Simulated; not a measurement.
**Pt: the equilibrium cell**

The equilibrium cell and energy of Pt in the structure given, which may be a polymorph.

Computed with an electronic-structure code (DFT PBE+D3(BJ), scalar-relativistic, plane waves, PAW, unless a step's input says otherwise).

### 1 The structure to begin with

Symmetry: Fm-3m, No. 225, cubic system. The conventional cell has a = 3.943 Å, b = 3.943 Å, c = 3.943 Å, α = 90.00°, β = 90.00°, γ = 90.00°. Pt (site symmetry m-3m) has 12 Pt at 2.79 Å as nearest neighbours.

Structure file:

```xyz
1
Lattice="0.0000 1.9716 1.9716 1.9716 0.0000 1.9716 1.9716 1.9716 0.0000" Properties=species:S:1:pos:R:3 pbc="T T T"
Pt    0.0000    0.0000    0.0000
```

The structure comes from the Materials Project (structure only).

(A quick probe on a coarse mesh, which set the mesh and smearing, is not shown.)

### 3 Relaxing cell and atoms

The input, input.yaml:

```yaml
crystal:
  lattice:
    - [0.0, 1.9715751809, 1.9715751809]
    - [1.9715751809, 0.0, 1.9715751809]
    - [1.9715751809, 1.9715751809, 0.0]
  atoms:
    - { symbol: Pt, position: [0.0, 0.0, 0.0] }
basis:
  ecutwfc: 420
kpoints:
  mp_grid: { grid: [18, 18, 18] }
hamiltonian:
  xc: pbe
  dispersion: d3bj
scf:
  occupations: { method: gaussian, width: 0.1 }
output:
  forces: true
  stress: true
  eigenvalues: true
relax:
  adjacent_minimum: "off"
  f_tol: 0.005
  max_steps: 80
  cell: { stress_tol: 0.05 }
```

What does the calculation give? Wanted: relaxed cell; volume; energy, smearing taken to zero; gap on the mesh; remaining pressure.

**Answer**, as computed:

| quantity | value |
| --- | --- |
| relaxed cell (conventional) | a = 3.928 Å, b = 3.928 Å, c = 3.928 Å, α = 90.00°, β = 90.00°, γ = 90.00° |
| space group (0.01 Å) | Fm-3m (No. 225) |
| volume | 15.16 Å³/atom |
| energy, smearing taken to zero | -12523.7739 eV/atom |
| gap on the mesh | none (metal) |
| remaining pressure | 0.01 GPa |

In words: Relaxation lowered the volume by 1.1 %. Against the measured lattice constant a of Pt, 3.9239 Å (300 K; a printed reference work, textbook), the calculated 3.928 Å is off by +0.1 %. That is the cell relaxed with PBE+D3(BJ), without thermal expansion or zero-point motion. It is a metal on this mesh. The runs treat Pt without spin-orbit coupling.

**Sources of the measured values.**

From a printed reference work, textbook, for a bulk crystal of Pt at 300 K: lattice constant a 3.9239 Å.

Wall-clock times: PBE+D3(BJ) single point, 0.56 s; PBE+D3(BJ) cell relaxation, 9.2 s. They ran on 2 threads (processor not recorded). This isn't a like-for-like benchmark. The program was a development build.
